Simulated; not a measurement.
# BF3 (boron trifluoride): BLYP/aug-cc-pVDZ

What is the vertical ionisation energy of BF3 (boron trifluoride) at BLYP/aug-cc-pVDZ? 

Program for the calculation: unnamed code.

37 further runs of the same task are left out: 1 that didn't finish, 36 set aside as unsound or not needed.

**Experimental background.**

Boron trifluoride is a planar molecule of $D_{3h}$ symmetry. A compiled B–F distance, obtained from electron diffraction and infrared data, is $1.313$ Å [8].

Compiled vibrational fundamentals for the isotopologue $^{10}$BF$_3$ are $888\ \mathrm{cm^{-1}}$ for $\nu_1$ ($A_1'$), $718\ \mathrm{cm^{-1}}$ for $\nu_2$ ($A_2''$), $1505\ \mathrm{cm^{-1}}$ for $\nu_3$ ($E'$) and $482\ \mathrm{cm^{-1}}$ for $\nu_4$ ($E'$) [6]. In absolute terms the boron mass matters most for $\nu_3$, which lies some $50\ \mathrm{cm^{-1}}$ lower in the more abundant $^{11}$BF$_3$, whereas $\nu_1$ leaves the boron atom at rest and is almost unaffected. Compared with a static calculation, vibrational averaging lengthens the bond by a few thousandths of an ångström, and anharmonicity places the fundamentals about 1–2 % below the harmonic wavenumbers.

The compiled enthalpy of formation of the gas from the elements is $-271.082\ \mathrm{kcal\,mol^{-1}}$ at 0 K [1] and $-1135.95 \pm 0.8\ \mathrm{kJ\,mol^{-1}}$ at 298.15 K [2]. The standard molar entropy of the gas at 298.15 K is given as $254.12\ \mathrm{J\,mol^{-1}\,K^{-1}}$ [5].

Compiled ionisation energies from ultraviolet photoelectron spectroscopy cover four bands. The first, assigned to $1a_2'$, has an adiabatic energy of $15.57 \pm 0.02$ eV and a vertical energy of $15.95 \pm 0.02$ eV [4]. In the same order, the values are $16.30 \pm 0.01$ and $16.67 \pm 0.01$ eV for $1e''$, $16.92 \pm 0.01$ and $17.14 \pm 0.01$ eV for $3e'$, and $18.98 \pm 0.01$ and $19.13 \pm 0.02$ eV for $1a_2''$ [4]. The assignment of the first three bands is disputed: another study gives them to $3e'$, $1a_2'$ and $1e''$, in that order [4]. The gap between adiabatic and vertical energies narrows from $0.38$ eV in the first band to $0.15$ eV in the last.

Vacuum-ultraviolet absorption was measured with synchrotron radiation on gas enriched in $^{10}$B, at pressures up to 101 kPa; the uncertainty of $\pm 0.25$ nm on each peak reflects the spectrometer resolution [3]. The absorption in this range is very weak. Peaks occur at $137.88$, $139.41$ and $140.76$ nm in one band, and at $154.56$, $157.37$ and $159.95$ nm in a second [3]. A third band has peaks at $193.97$, $195.59$, $197.04$, $198.62$, $200.16$, $201.70$ and $203.37$ nm, tentatively read as a vibrational series of a transition that changes the molecular symmetry [3]. Neighbouring peaks in this band are about $0.05$ eV apart; if the reading is right, they mark vibronic levels, and no single one gives the vertical excitation energy. At shorter wavelengths, earlier work quoted in the same paper found its longest-wavelength distinctive feature at 95 nm, with a peak cross section of 45 Mb [3].

The compiled average dipole polarizability of the ground state is $3.31 \times 10^{-24}\ \mathrm{cm^3}$ [7]. This is well above the usual electronic polarizability, about $2.4 \times 10^{-24}\ \mathrm{cm^3}$, and is unsuited to comparison with a purely electronic result.

Compiled nuclear magnetic resonance data give a $^{19}$F shift of $-131$ ppm relative to CFCl$_3$, a $^{11}$B shift of $10$ ppm relative to Et$_2$O·BF$_3$, and a one-bond $^{11}$B–$^{19}$F coupling of $15$ Hz [9].

Sources

[1] a printed reference work, on thermochemical data of barium, beryllium, bismuth, boron compounds
[2] a printed reference work, on standard thermochemical values of elements and compounds
[3] "High-resolution, vacuum-ultraviolet absorption spectrum of boron trifluoride" (2014, arXiv:1410.4737)
[4] a printed reference work, on ultraviolet photoelectron ionization energies of small molecules
[5] a printed reference work, on thermodynamic functions of common elements and compounds
[6] a printed reference work, on vibrational frequencies of planar XY3 molecules and ions
[7] a printed reference work, on average electric dipole polarizabilities of molecules
[8] a printed reference work, on gas-phase structures of small inorganic molecules
[9] a printed reference work, on NMR chemical shifts and coupling constants of heteronuclei

This is context; the session makes no direct comparison.

**1. The structure to begin with**

The species is BF3 (4 atoms), meant as a singlet with charge 0. As SMILES, `FB(F)F`. Geometry: relaxed at PBE0-D4/def2-TZVP.

Bond lengths: F1–B2 1.311 Å, B2–F3 1.311 Å, B2–F4 1.311 Å. Angles: F1–B2–F3 120.0°, F1–B2–F4 120.0°, F3–B2–F4 120.0°.

**2. A single-point energy at BLYP/aug-cc-pVDZ**

run.yaml

```yaml
crystal:
  periodic: [false, false, false]
  atoms:
    - {symbol: F, position_ang: [0.543870, 0.210740, 1.174280]}
    - {symbol: B, position_ang: [0.000020, -0.000000, 0.000010]}
    - {symbol: F, position_ang: [-0.265170, -1.223510, -0.389620]}
    - {symbol: F, position_ang: [-0.278730, 1.012770, -0.784660]}
basis:
  gaussian:
    orbitals: aug-cc-pVDZ
hamiltonian:
  xc: {name: BLYP}
accuracy: high
output:
  orbitals: {seedname: orbitals}
```

Run with:

```sh
$ dft run run.yaml --threads 1 --pin off --max-ram 3480MiB --events-out events.jsonl --progress --plain --runs-dir runs
```

Standard output:

```text
Warning: RAYON_NUM_THREADS=1 ignored (pool sized by the plan → 1); use --threads N
Functional definition: BLYP
  name "BLYP"
  parameter beta = 0.0042
  parameter a = 0.04918
  parameter b = 0.132
  parameter c = 0.2533
  parameter d = 0.349
  exchange = b88_x(beta = beta)
  correlation = lyp_c(a = a, b = b, c = c, d = d)
1815 factors; integrals over basis functions are off by at most 3.4e-9 eV
mean field evaluation 1: about -8828.0083 eV, gradient 5.1e1 eV
mean field evaluation 2: about -8819.1194 eV, gradient 9.4e1 eV
mean field evaluation 4: about -8831.7468 eV, gradient 7.7e-1 eV
mean field evaluation 8: about -8831.7471 eV, gradient 1.5e-2 eV
mean field evaluation 16: about -8831.7471 eV, gradient 2.3e-7 eV
mean field -8831.74705963 eV, -324.5607180681 hartree, gradient 2.6e-8 eV, S^2 0.000000; 0 other end points of the search recorded, 0 dependent functions left out
reference -8831.74711298 eV, -324.5607200289 hartree; 16, 16 occupied and 76, 76 virtual orbitals, 1815 factors
Total energy: -8831.74711298 eV, -324.5607200289 hartree
```

Wall time 4.2 s (1 thread of Arm Neoverse V2, shared host); peak memory 0.21 GiB.

**3. The doublet cation**

in.yaml

```yaml
basis:
  gaussian:
    orbitals: aug-cc-pVDZ
crystal:
  periodic: [false, false, false]
  atoms:
    - symbol: F
      position_ang: [0.543870, 0.210740, 1.174280]
    - symbol: B
      position_ang: [0.000020, -0.000000, 0.000010]
    - symbol: F
      position_ang: [-0.265170, -1.223510, -0.389620]
    - symbol: F
      position_ang: [-0.278730, 1.012770, -0.784660]
total_charge: 1
magnetization:
  spin_polarized: true
  initial_magnetization: 1
hamiltonian:
  xc: {name: BLYP}
accuracy: high
output: {orbitals: {seedname: orbitals}}
```

Run with:

```sh
$ dft run in.yaml --threads 1 --pin off --max-ram 3480MiB --events-out events.jsonl --progress --plain --runs-dir runs
```

Standard output:

```text
Warning: RAYON_NUM_THREADS=1 ignored (pool sized by the plan → 1); use --threads N
Functional definition: BLYP
  name "BLYP"
  parameter beta = 0.0042
  parameter a = 0.04918
  parameter b = 0.132
  parameter c = 0.2533
  parameter d = 0.349
  exchange = b88_x(beta = beta)
  correlation = lyp_c(a = a, b = b, c = c, d = d)
1815 factors; integrals over basis functions are off by at most 3.4e-9 eV
mean field evaluation 1: about -8809.9799 eV, gradient 5.1e1 eV
mean field evaluation 2: about -8797.1413 eV, gradient 8.4e1 eV
mean field evaluation 4: about -8817.3345 eV, gradient 8.7e-1 eV
mean field evaluation 8: about -8817.3352 eV, gradient 3.0e-1 eV
mean field evaluation 16: about -8817.3356 eV, gradient 1.0e-5 eV
mean field evaluation 32: about -8816.0745 eV, gradient 7.8e0 eV
mean field -8817.33555976 eV, -324.0311052164 hartree, gradient 3.2e-8 eV, S^2 0.752046; 6 other end points of the search recorded, 0 dependent functions left out
reference -8817.33561385 eV, -324.0311072043 hartree; 16, 15 occupied and 76, 77 virtual orbitals, 1815 factors
Total energy: -8817.33561385 eV, -324.0311072043 hartree
```

Run time: 11 s. Hardware: 1 thread of Arm Neoverse V2, shared host; peak memory 0.28 GiB.

**4. Outcome**

Level: BLYP/aug-cc-pVDZ.

| quantity | value |
| --- | --- |
| singlet BF3: total energy | -324.56072 Eh |
| singlet BF3: HOMO energy | -10.01 eV |
| singlet BF3: LUMO energy | -0.89 eV |
| singlet BF3: HOMO–LUMO gap | 9.12 eV |
| doublet cation: total energy | -324.03111 Eh |
| doublet cation: HOMO energy (highest over α and β) | -19.87 eV |
| doublet cation: LUMO energy (lowest over α and β) | -18.87 eV |
| doublet cation: ⟨S²⟩ | 0.752 |
| vertical ionisation energy (to the doublet cation) | 14.411 eV |

The vertical ionisation energy comes to 14.41 eV (1390 kJ/mol). The negative HOMO energy of the first species, 10.01 eV, lies 4.40 eV below that difference.
